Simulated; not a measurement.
# Lu: elastic constants

This session takes Lu and sets out to get the elastic tensor.

Program: an electronic-structure code. Level of theory: DFT PBEsol, scalar-relativistic, plane waves, PAW. These are calculated values, not measurements.

2 further runs of the same task are left out: 2 set aside as unsound or not needed.

**Experimental background.**

The values below are compiled ones from reference works and refer to bulk metal. The hcp phase is the stable form of lutetium at ambient pressure.

At 297 K the lattice constants are a = 3.5052 Å and c = 5.5494 Å [1], so the axial ratio lies below the ideal value for close-packed spheres. Thermal expansion, much stronger along c than along a, and zero-point motion make this cell larger than a static one, by roughly 0.3 % in mean length.

The density is given as 9.842 g/cm³ [3], as 9.84 g/cm³ [4], and as 9.842 g/cm³ at 20 °C [5]. These figures differ only in rounding, and they match the density implied by the cell. Because reference works often copy one another, the agreement is not independent confirmation.

The standard entropy at 298 K is 51.0 J/(mol K) [6]. The 4f shell of lutetium is full, so this entropy contains no contribution from disordered 4f moments. The standard enthalpy of sublimation to gaseous atoms is 427.6 kJ/mol [7].

The bulk modulus at room temperature is 47.6 GPa [2].

Lutetium readily dissolves hydrogen, which expands the lattice, so measured values depend on the purity of the metal. The compiled values suit a general comparison with calculation better than a fine test.

Sources

[1] a printed reference work, on crystal structure data of rare earth metals
[2] a printed reference work, on magnetic and structural properties of rare earth metals
[3] a printed reference work, on physical and magnetic constants of rare-earth metals
[4] a printed reference work, on magnetic properties of rare earth metals
[5] a printed reference work, on unit conversions and physical properties of metals
[6] a printed reference work, on thermodynamic properties of rare-earth metals
[7] a printed reference work, on standard thermodynamic properties of inorganic substances

Compared below:

A printed reference work, monograph reports, for a bulk crystal of Lu at 300 K: bulk modulus 47.6 GPa.

The results are compared with them further down.

## 1. The structure to begin with

The structure is hexagonal, space group P6_3/mmc (No. 194). The conventional cell has a = 3.442 Å, b = 3.442 Å, c = 5.387 Å, α = 90.00°, β = 90.00°, γ = 120.00°. Lu (site symmetry -6m2) has 12 Lu at 3.35 to 3.44 Å as nearest neighbours.

As a file:

```xyz
2
Lattice="3.4423 0.0000 0.0000 -1.7211 2.9811 0.0000 0.0000 0.0000 5.3869" Properties=species:S:1:pos:R:3 pbc="T T T"
Lu    0.0000    1.9874    1.3467
Lu    1.7211    0.9937    4.0402
```

It is the result of an earlier relaxation at this level (volume 27.64 Å³/atom; gap on the mesh: none (metal)).

## 2. Strained cells: the elastic tensor

Input file input.yaml:

```yaml
crystal:
  lattice:
    - [3.4422613836, 0.0, 0.0]
    - [-1.7211306918, 2.9810858047, 0.0]
    - [0.0, 0.0, 5.3868841533]
  atoms:
    - { symbol: Lu, position: [0.3333333333, 0.6666666667, 0.25] }
    - { symbol: Lu, position: [0.6666666667, 0.3333333333, 0.75] }
basis:
  ecutwfc: 420
kpoints:
  mp_grid: { grid: [15, 15, 8] }
hamiltonian:
  xc: pbesol
scf:
  occupations: { method: fermi_dirac, width: 0.15 }
output:
  forces: true
  stress: true
  eigenvalues: true
elastic:
  mode: relaxed_ion
  amplitude: 0.005
```

On the command line:

```
dft run input.yaml --threads 1 --pin off --max-ram 2560MiB --backend cpu --events-out ev --progress --plain --runs-dir out
```

The log of the run:

```text
Warning: RAYON_NUM_THREADS=1 ignored (pool sized by the plan → 1); use --threads N
band count auto-derived: 32 (N_el = 50.0; filled up to band 25; 30 by the electrons, moments and atoms)
Engine: dft, x86_64-unknown-linux-gnu
Pseudopotentials: kind: paw
Pseudopotential: Lu, paw, valence charge 25, recommended cutoff 420 eV (normal), Lu.paw
Functional definition: PBEsol
  exchange = pbesol_x
  correlation = pbesol_c
Crystal: 2 atoms, lattice volume = 55.278 Å³
Basis set: ecut = 420 eV, 1087 PW (Γ), exchange–correlation on 48×48×80 points (8 copies of the dense FFT grid, shifted against one another)
Bands: 32, of which v1, the nominal top of the filled ones, is band 25 counted from 1 (24 counted from 0)
Symmetry: 24 space group operations
Space group: P63/mmc (ITA 194), of the structure as read, at distance tolerance 3.8e-5 Å
k-points: 135 of 1800
Non-local potential: Lu, projectors of the file, l = 0: 3, l = 1: 2, l = 2: 2, l = 3: 3
PAW form: soft (Blöchl's): semilocal exchange-correlation on the pseudo side does not see the compensation charge
PAW frozen core: Lu, regenerated for the run's functional, and the local potential with it (the file was generated under x = pbe(κ = 0.804, μ = 0.2195149727645171), c = pbe(β = 0.06672455060314922))
PAW one-centre angular grid: Lu, 590 points (default); XC on 64 Gauss nodes
Initial density: superposition of atomic densities (neutral atoms: chi_scale 0, normalization atom), corrected by the library's trained network
Initial wavefunctions: pseudopotential atomic-orbital guess
Functional: x = pbesol(κ = 0.804, μ = 0.12345679012345678), c = pbesol(β = 0.046)
SCF iter   1: F=—  HF=-29223.090367 eV  |F-HF|=—  |Δ(HF+E_count)|=         —  Δρ=2.36e-3  dr2=2.39e-3  ethr=1.77e-3  ⟨swp⟩=5.4  Hψ=18426  notcnv=0
preconditioner: auto → Kerker (q_TF=auto, 2.683 Å⁻¹)  [metal: Δε(μ)=0.010 eV  Ē_g=13.061 eV  σ=0.150 eV  W_gap=0.02  n_scr=22 (ndim 8)  ℏωp=33.9 eV  f_vac=0.000  D(μ)=3.00/eV (n_scr^D=22)]
SCF iter   2: F=—  HF=-29223.083115 eV  |F-HF|=—  |Δ(HF+E_count)|=   7.25e-3  Δρ=1.87e-3  dr2=1.79e-3  ethr=4.78e-6  ⟨swp⟩=3.4  Hψ=12154  notcnv=0
SCF iter   3: F=—  HF=-29223.081644 eV  |F-HF|=—  |Δ(HF+E_count)|=   1.47e-3  Δρ=9.92e-4  dr2=4.67e-4  ethr=3.58e-6  ⟨swp⟩=3.4  Hψ=10472  notcnv=0
SCF iter   4: F=—  HF=-29223.081616 eV  |F-HF|=—  |Δ(HF+E_count)|=   2.74e-5  Δρ=4.58e-4  dr2=9.43e-5  ethr=9.35e-7  ⟨swp⟩=2.0  Hψ=7755  notcnv=0
SCF iter   5: F=—  HF=-29223.081611 eV  |F-HF|=—  |Δ(HF+E_count)|=   5.39e-6  Δρ=9.44e-5  dr2=3.89e-6  ethr=1.89e-7  ⟨swp⟩=2.0  Hψ=7703  notcnv=0
SCF iter   6: F=—  HF=-29223.081606 eV  |F-HF|=—  |Δ(HF+E_count)|=   4.76e-6  Δρ=2.85e-5  dr2=2.86e-7  ethr=7.78e-9  ⟨swp⟩=3.0  Hψ=9847  notcnv=0
SCF iter   7: F=—  HF=-29223.081606 eV  |F-HF|=—  |Δ(HF+E_count)|=   6.56e-7  Δρ=1.07e-5  dr2=4.01e-8  ethr=5.72e-10  ⟨swp⟩=3.5  Hψ=10716  notcnv=0
SCF iter   8: F=—  HF=-29223.081605 eV  |F-HF|=—  |Δ(HF+E_count)|=   2.19e-7  Δρ=3.26e-6  dr2=2.29e-9  ethr=8.02e-11  ⟨swp⟩=3.1  Hψ=10251  notcnv=0
SCF iter   9: F=—  HF=-29223.081605 eV  |F-HF|=—  |Δ(HF+E_count)|=   3.07e-8  Δρ=1.44e-6  dr2=4.21e-10  ethr=4.58e-12  ⟨swp⟩=3.1  Hψ=10951  notcnv=0
SCF iter  10: F=—  HF=-29223.081605 eV  |F-HF|=—  |Δ(HF+E_count)|=   1.11e-8  Δρ=2.99e-7  dr2=1.80e-11  ethr=8.43e-13 (applied; sched 1.00e-12)  ⟨swp⟩=4.0  Hψ=12757  notcnv=0
SCF iter  11: F=—  HF=-29223.081605 eV  |F-HF|=—  |Δ(HF+E_count)|=  3.64e-12  Δρ=4.68e-8  dr2=1.17e-12  ethr=3.61e-14 (applied; sched 1.00e-12)  ⟨swp⟩=2.4  Hψ=7881  notcnv=0
SCF iter  12: F=-29223.081605 eV  HF=-29223.081605 eV  |F-HF|=3.64e-12  |Δ(HF+E_count)|=  1.09e-11  Δρ=1.29e-8  dr2=7.80e-14  ethr=1.00e-12  ⟨swp⟩=5.7  Hψ=26600  notcnv=0
SCF 1 converged in 12 iterations: F = -29223.081605 eV  dr2 = 7.80e-14
Crystal: 2 atoms, lattice volume = 54.726 Å³
Symmetry: 8 space group operations
k-points: 320 of 1800
Initial density: handed on by an earlier stage of this run
Initial wavefunctions: pseudopotential atomic-orbital guess (no wavefunctions were taken with the density)
iter 1 solved again at ethr=1.17e-3 eV; its pass at ethr=3.10e-3 eV (dr2=5.83e-1 eV) is discarded
SCF iter   1: F=—  HF=-29223.336516 eV  |F-HF|=—  |Δ(HF+E_count)|=         —  Δρ=4.76e-2  dr2=5.70e-1  ethr=1.17e-3  ⟨swp⟩=1.9  Hψ=63409  notcnv=0
preconditioner: auto → Kerker (q_TF=auto, 2.688 Å⁻¹)  [metal: Δε(μ)=0.002 eV  Ē_g=12.444 eV  σ=0.150 eV  W_gap=0.00  n_scr=22 (ndim 8)  ℏωp=34.0 eV  f_vac=0.000  D(μ)=3.01/eV (n_scr^D=26)]
SCF iter   2: F=—  HF=-29223.148994 eV  |F-HF|=—  |Δ(HF+E_count)|=   1.88e-1  Δρ=1.72e-2  dr2=7.45e-2  ethr=1.14e-3  ⟨swp⟩=3.2  Hψ=22859  notcnv=0
SCF iter   3: F=—  HF=-29223.096969 eV  |F-HF|=—  |Δ(HF+E_count)|=   5.20e-2  Δρ=1.21e-2  dr2=5.03e-2  ethr=1.49e-4  ⟨swp⟩=3.4  Hψ=27566  notcnv=0
SCF iter   4: F=—  HF=-29223.074224 eV  |F-HF|=—  |Δ(HF+E_count)|=   2.27e-2  Δρ=2.45e-3  dr2=1.66e-3  ethr=1.01e-4  ⟨swp⟩=3.2  Hψ=25864  notcnv=0
SCF iter   5: F=—  HF=-29223.079935 eV  |F-HF|=—  |Δ(HF+E_count)|=   5.71e-3  Δρ=8.07e-4  dr2=2.34e-4  ethr=3.31e-6  ⟨swp⟩=3.8  Hψ=29422  notcnv=0
SCF iter   6: F=—  HF=-29223.079838 eV  |F-HF|=—  |Δ(HF+E_count)|=   9.68e-5  Δρ=1.43e-4  dr2=1.46e-5  ethr=4.68e-7  ⟨swp⟩=2.1  Hψ=18365  notcnv=0
SCF iter   7: F=—  HF=-29223.079845 eV  |F-HF|=—  |Δ(HF+E_count)|=   6.60e-6  Δρ=7.16e-5  dr2=1.84e-6  ethr=2.92e-8  ⟨swp⟩=3.0  Hψ=19396  notcnv=0
SCF iter   8: F=—  HF=-29223.079844 eV  |F-HF|=—  |Δ(HF+E_count)|=   3.18e-7  Δρ=2.42e-5  dr2=1.75e-7  ethr=3.68e-9  ⟨swp⟩=3.6  Hψ=24761  notcnv=0
SCF iter   9: F=—  HF=-29223.079844 eV  |F-HF|=—  |Δ(HF+E_count)|=   1.56e-8  Δρ=3.87e-6  dr2=6.13e-9  ethr=3.51e-10  ⟨swp⟩=2.5  Hψ=20985  notcnv=0
SCF iter  10: F=—  HF=-29223.079844 eV  |F-HF|=—  |Δ(HF+E_count)|=  5.97e-10  Δρ=6.90e-7  dr2=1.66e-10  ethr=1.23e-11  ⟨swp⟩=2.1  Hψ=18550  notcnv=0
SCF iter  11: F=—  HF=-29223.079844 eV  |F-HF|=—  |Δ(HF+E_count)|=  1.46e-11  Δρ=2.00e-7  dr2=1.39e-11  ethr=3.31e-13 (applied; sched 1.00e-12)  ⟨swp⟩=2.5  Hψ=19074  notcnv=0
SCF iter  12: F=—  HF=-29223.079844 eV  |F-HF|=—  |Δ(HF+E_count)|=    0.00e0  Δρ=9.78e-8  dr2=2.43e-12  ethr=2.78e-14 (applied; sched 1.00e-12)  ⟨swp⟩=2.1  Hψ=18785  notcnv=0
SCF iter  13: F=—  HF=-29223.079844 eV  |F-HF|=—  |Δ(HF+E_count)|=    0.00e0  Δρ=3.25e-8  dr2=3.35e-13  ethr=4.87e-15 (applied; sched 1.00e-12)  ⟨swp⟩=2.5  Hψ=19603  notcnv=0
SCF iter  14: F=-29223.079844 eV  HF=-29223.079844 eV  |F-HF|=1.46e-11  |Δ(HF+E_count)|=  7.28e-12  Δρ=7.04e-9  dr2=1.42e-14  ethr=1.00e-12  ⟨swp⟩=6.6  Hψ=54258  notcnv=0
SCF 2 converged in 14 iterations: F = -29223.079844 eV  dr2 = 1.42e-14
relax step   1: F+E_penalty+E_count = -29223.07984419 eV  Δ(F+E_penalty+E_count) = +0.000e0 eV  max|allowed force component| = 1.550e-2 eV/Å  Δτ_max = 0.0000 Å  (14 SCF iters, accepted)
[... from here on, the SCF cycles and remarks between the steps are left out ...]
relax step   2: F+E_penalty+E_count = -29223.07990080 eV  Δ(F+E_penalty+E_count) = -5.661e-5 eV  max|allowed force component| = 7.761e-3 eV/Å  Δτ_max = 0.0073 Å  (11 SCF iters, accepted)
relax step   3: F+E_penalty+E_count = -29223.07991956 eV  Δ(F+E_penalty+E_count) = -1.876e-5 eV  max|allowed force component| = 2.976e-5 eV/Å  Δτ_max = 0.0024 Å  (9 SCF iters, accepted)
relax step   1: F+E_penalty+E_count = -29223.08116611 eV  Δ(F+E_penalty+E_count) = +0.000e0 eV  max|allowed force component| = 7.788e-3 eV/Å  Δτ_max = 0.0000 Å  (13 SCF iters, accepted)
relax step   2: F+E_penalty+E_count = -29223.08118507 eV  Δ(F+E_penalty+E_count) = -1.896e-5 eV  max|allowed force component| = 1.749e-5 eV/Å  Δτ_max = 0.0024 Å  (9 SCF iters, accepted)
relax step   1: F+E_penalty+E_count = -29223.08117944 eV  Δ(F+E_penalty+E_count) = +0.000e0 eV  max|allowed force component| = 7.871e-3 eV/Å  Δτ_max = 0.0000 Å  (14 SCF iters, accepted)
relax step   2: F+E_penalty+E_count = -29223.08119865 eV  Δ(F+E_penalty+E_count) = -1.921e-5 eV  max|allowed force component| = 4.967e-5 eV/Å  Δτ_max = 0.0025 Å  (9 SCF iters, accepted)
relax step   1: F+E_penalty+E_count = -29223.07991913 eV  Δ(F+E_penalty+E_count) = +0.000e0 eV  max|allowed force component| = 1.583e-2 eV/Å  Δτ_max = 0.0000 Å  (14 SCF iters, accepted)
relax step   2: F+E_penalty+E_count = -29223.07999658 eV  Δ(F+E_penalty+E_count) = -7.745e-5 eV  max|allowed force component| = 4.416e-5 eV/Å  Δτ_max = 0.0049 Å  (10 SCF iters, accepted)
relax step   1: F+E_penalty+E_count = -29223.08102322 eV  Δ(F+E_penalty+E_count) = +0.000e0 eV  max|allowed force component| = 6.490e-4 eV/Å  Δτ_max = 0.0000 Å  (12 SCF iters, accepted)
relax step   2: F+E_penalty+E_count = -29223.08102332 eV  Δ(F+E_penalty+E_count) = -9.899e-8 eV  max|allowed force component| = 3.217e-4 eV/Å  Δτ_max = 0.0003 Å  (8 SCF iters, accepted)
relax step   3: F+E_penalty+E_count = -29223.08102335 eV  Δ(F+E_penalty+E_count) = -3.239e-8 eV  max|allowed force component| = 2.576e-6 eV/Å  Δτ_max = 0.0001 Å  (8 SCF iters, accepted)
relax step   1: F+E_penalty+E_count = -29223.08145821 eV  Δ(F+E_penalty+E_count) = +0.000e0 eV  max|allowed force component| = 1.625e-4 eV/Å  Δτ_max = 0.0000 Å  (13 SCF iters, accepted)
relax step   2: F+E_penalty+E_count = -29223.08145821 eV  Δ(F+E_penalty+E_count) = -8.215e-9 eV  max|allowed force component| = 7.192e-6 eV/Å  Δτ_max = 0.0001 Å  (7 SCF iters, accepted)
relax step   1: F+E_penalty+E_count = -29223.08145821 eV  Δ(F+E_penalty+E_count) = +0.000e0 eV  max|allowed force component| = 1.625e-4 eV/Å  Δτ_max = 0.0000 Å  (13 SCF iters, accepted)
relax step   2: F+E_penalty+E_count = -29223.08145821 eV  Δ(F+E_penalty+E_count) = -6.177e-9 eV  max|allowed force component| = 8.081e-5 eV/Å  Δτ_max = 0.0001 Å  (7 SCF iters, accepted)
relax step   3: F+E_penalty+E_count = -29223.08145821 eV  Δ(F+E_penalty+E_count) = -2.045e-9 eV  max|allowed force component| = 3.932e-7 eV/Å  Δτ_max = 0.0000 Å  (6 SCF iters, accepted)
relax step   1: F+E_penalty+E_count = -29223.08102322 eV  Δ(F+E_penalty+E_count) = +0.000e0 eV  max|allowed force component| = 6.490e-4 eV/Å  Δτ_max = 0.0000 Å  (12 SCF iters, accepted)
relax step   2: F+E_penalty+E_count = -29223.08102332 eV  Δ(F+E_penalty+E_count) = -9.898e-8 eV  max|allowed force component| = 3.217e-4 eV/Å  Δτ_max = 0.0003 Å  (8 SCF iters, accepted)
relax step   3: F+E_penalty+E_count = -29223.08102335 eV  Δ(F+E_penalty+E_count) = -3.239e-8 eV  max|allowed force component| = 2.577e-6 eV/Å  Δτ_max = 0.0001 Å  (8 SCF iters, accepted)
iter 1 solved again at ethr=1.00e-12 eV; its pass at ethr=3.10e-3 eV (dr2=4.55e-13 eV) is discarded
SCF iter   1: F=—  HF=-29223.081021 eV  |F-HF|=—  |Δ(HF+E_count)|=         —  Δρ=6.47e-8  dr2=4.46e-13  ethr=1.00e-12  ⟨swp⟩=1.6  Hψ=69528  notcnv=0
SCF iter   2: F=—  HF=-29223.081023 eV  |F-HF|=—  |Δ(HF+E_count)|=   1.90e-6  Δρ=2.96e-8  dr2=9.09e-14  ethr=1.00e-12  ⟨swp⟩=5.9  Hψ=124454  notcnv=0
SCF iter   3: F=-29223.081023 eV  HF=-29223.081023 eV  |F-HF|=7.28e-12  |Δ(HF+E_count)|=  7.28e-12  Δρ=2.01e-8  dr2=3.62e-14  ethr=1.00e-12  ⟨swp⟩=6.0  Hψ=73102  notcnv=0
SCF 33 converged in 3 iterations: F = -29223.081023 eV  dr2 = 3.62e-14
SCF converged after 12 iterations
Free energy (F): -29223.081605 eV
Harris-Foulkes:  -29223.081605 eV  (|F-HF|=3.64e-12)
Internal energy: -29222.866697 eV  (E = F + TS)
E sigma→0 (E₀):  -29222.974151 eV
Entropy (-TS):   -0.214908 eV (-107.454 meV/atom)
Fermi energy:    14.393382 eV
--- Per-component energies (eV) ---
  E_band       = 32.045237
  E_kinetic    = 838.841293
  E_local      = -13226.336260  (includes V_loc(G=0)·N_el)
  E_nonlocal   = 1165.010149
  E_hartree    = 5536.252945
  E_xc         = -432.626596
  E_vxc        = -514.554335  (∫ρ·V_xc dr)
  E_paw        = -14511.662641  (= ΣΔE_a)
  E_vpaw       = 696.578404  (= ΣTr[D̂ρ^β])
  E_aug_tail   = 0.000066  (compensation charges beyond the density's cutoff)
  E_ewald      = -8594.729991
  E_core_change = 2.384335  (= ΣΔE_core)
  E_smearing   = -0.214908  (= −TS)
  E_closure    = 0.000000  (closes the sum)
  Σ components = -29223.081605   (vs F -29223.081605, Δ=0.00e0)
--- Forces (eV/Å), atoms counted from 1 ---
  atom   1  Lu    -0.00000000    -0.00000000     0.00000000
  atom   2  Lu    -0.00000000     0.00000000     0.00000000
  max |Σ_I F_I| component: 2.78e-17 eV/Å
--- Stress (GPa, compression-positive) ---
        0.001813       0.000000       0.000000
        0.000000       0.001813       0.000000
        0.000000       0.000000       0.002701
  P = ⅓ Tr σ = 0.0021 GPa (0.021 kbar)
--- Band table (eV; the first three rows and the last of 135) ---
  k-point 0: bands = ["-41.6096", "-41.5640", "-12.6482", "-12.1268", "-12.1268", "-12.0269", "-12.0269", "-11.9957", "8.2288", "9.5587", "9.5703", "9.5803", "9.6061", "9.6061", "9.6128", "9.6128", "9.6258", "9.6258", "9.6339", "9.6630", "9.6630", "9.6867", "9.6915", "11.8954", "15.2347", "16.6178", "16.6178", "17.0452", "17.3983", "17.3983", "17.9507", "17.9507"]
[... 3 lines left out ...]
--- Elastic constants: 3 strain directions × 4 members + reference (group order 24) ---
  dense FFT box of the reference and of every strained cell: 24×24×40
  strains applied: 11, 33, 23; error gains: componentwise 1.00 (the most a stress slope's error grows in a printed constant), spectral 1.41 (1 for all six strains in a standard setting)
  C = ∂σ_k/∂η_j (tension-positive GPa; Voigt order 11 22 33 23 13 12):
        95.383     28.669     23.095      0.000      0.000     -0.000
        28.669     95.383     23.095      0.000      0.000      0.000
        23.097     23.097     97.518      0.000      0.000     -0.000
         0.000      0.000      0.000     33.621      0.000      0.000
         0.000      0.000      0.000      0.000     33.621      0.000
         0.000     -0.000      0.000      0.000      0.000     33.357
  reference stress σ⁰ (GPa):     -0.002     -0.002     -0.003     -0.000     -0.000     -0.000
  C* (energy form; C + prestress term) asymmetry max|C*_kj − C*_jk| = 1.063e-3 GPa — a small one proves nothing (zero by symmetry where the batch's group is 432, −43m or m−3m); a large one is finite-difference/SCF noise where every solve meets its electron count
  moduli (Voigt/Reuss/Hill, GPa): K = 48.67/48.66/48.66   G = 34.35/34.27/34.31   E = 83.34   ν = 0.215
  mechanically stable: yes (min eigenvalue of sym C = 33.36 GPa)
  harmonic check of the ions' relaxations: strain 23: 1 pair too noisy to judge
  the stresses are not corrected for the forces that the relaxations left standing (`elastic.f_tol`)
  strain η (Voigt 11):  stress-route row diagonal C_11 = 95.38 GPa, energy-path curvature d²(F+E_count+ΔE)/dδ²/Ω₀ = 95.39 GPa
    cells at ±δ against ±2δ: C11 95.38 and 95.36 GPa, apart by 0.02 % of the column's largest entry
         δ    σ_11 (GPa)             F (eV)   n_scf  n_hpsi   n_pw
    -1.000e-2      -0.9828      -29223.0799196       3  143689   1090   relax 3 steps, max|allowed force component| 2.98e-5 eV/Å
    -5.000e-3      -0.4856      -29223.0811851       3  141451   1091   relax 2 steps, max|allowed force component| 1.75e-5 eV/Å
     5.000e-3       0.4681      -29223.0811987       2  135436   1101   relax 2 steps, max|allowed force component| 4.97e-5 eV/Å
     1.000e-2       0.9244      -29223.0799966       3  141960   1105   relax 2 steps, max|allowed force component| 4.42e-5 eV/Å
  strain η (Voigt 33):  stress-route row diagonal C_33 = 97.52 GPa, energy-path curvature d²(F+E_count+ΔE)/dδ²/Ω₀ = 97.52 GPa
    cells at ±δ against ±2δ: C23 23.10 and 23.12 GPa, apart by 0.02 % of the column's largest entry
         δ    σ_33 (GPa)             F (eV)   n_scf  n_hpsi   n_pw
    -1.000e-2      -1.0068      -29223.0798783      10  132431   1090   relax 0 steps, max|allowed force component| 9.95e-17 eV/Å
    -5.000e-3      -0.4975      -29223.0811754       4   87315   1090   relax 0 steps, max|allowed force component| 5.09e-17 eV/Å
     5.000e-3       0.4777      -29223.0811928       6  123744   1100   relax 0 steps, max|allowed force component| 2.54e-17 eV/Å
     1.000e-2       0.9436      -29223.0799655       8  113747   1102   relax 0 steps, max|allowed force component| 1.39e-17 eV/Å
  strain η (Voigt 23):  stress-route row diagonal C_44 = 33.62 GPa, energy-path curvature d²(F+E_count+ΔE)/dδ²/Ω₀ = 33.62 GPa
    cells at ±δ against ±2δ: C44 33.62 and 33.61 GPa, apart by 0.03 % of the column's largest entry
         δ    σ_23 (GPa)             F (eV)   n_scf  n_hpsi   n_pw
    -1.000e-2      -0.3361      -29223.0810234       3  279973   1101   relax 3 steps, max|allowed force component| 2.58e-6 eV/Å
    -5.000e-3      -0.1681      -29223.0814582       3  281125   1100   relax 2 steps, max|allowed force component| 7.19e-6 eV/Å
     5.000e-3       0.1681      -29223.0814582       3  279938   1100   relax 3 steps, max|allowed force component| 3.93e-7 eV/Å
     1.000e-2       0.3361      -29223.0810234       3  279854   1101   relax 3 steps, max|allowed force component| 2.58e-6 eV/Å
```

Wall time 10 min (1 thread of Intel Xeon 6975P-C (Granite Rapids), shared host); peak memory 0.94 GiB.

Derived from the tensor and the density, 10.512 g/cm³, with v_l = √((B+4G/3)/ρ), v_t = √(G/ρ), v_m = [(2/v_t³+1/v_l³)/3]^(−1/3) and Θ = (ħ/k_B)·v_m·(6π²n/V)^(1/3):

| quantity | value |
| --- | --- |
| bulk modulus B | 48.7 GPa |
| shear modulus G | 34.3 GPa |
| B/G | 1.42 |
| universal anisotropy index | 0.01 |
| sound speeds v_l, v_t | 2997, 1807 m/s |
| Debye temperature Θ | 197 K |

## 3. What came out

| quantity | value |
| --- | --- |
| C11, C12, C44 (relaxed-ion) | 95, 29, 34 GPa |
| C33, C13, C66 (relaxed-ion) | 98, 23, 33 GPa |
| B, G, E (Hill) (relaxed-ion) | 49, 34, 83 GPa |
| Poisson ratio (relaxed-ion) | 0.21 |
| Debye temperature | 197 K |

In words: The tensor is positive definite (least eigenvalue 33 GPa), so the crystal resists every homogeneous strain. B/G = 1.42 lies under 1.75, which by Pugh's rule of thumb suggests brittle behaviour; the elastic response is close to isotropic. Measured bulk modulus of Lu: 47.6 GPa (300 K; a printed reference work, monograph). This calculation gives 49 GPa (+2.2 %). The run is for a static lattice at zero temperature. Spin-orbit coupling is left out for Lu.
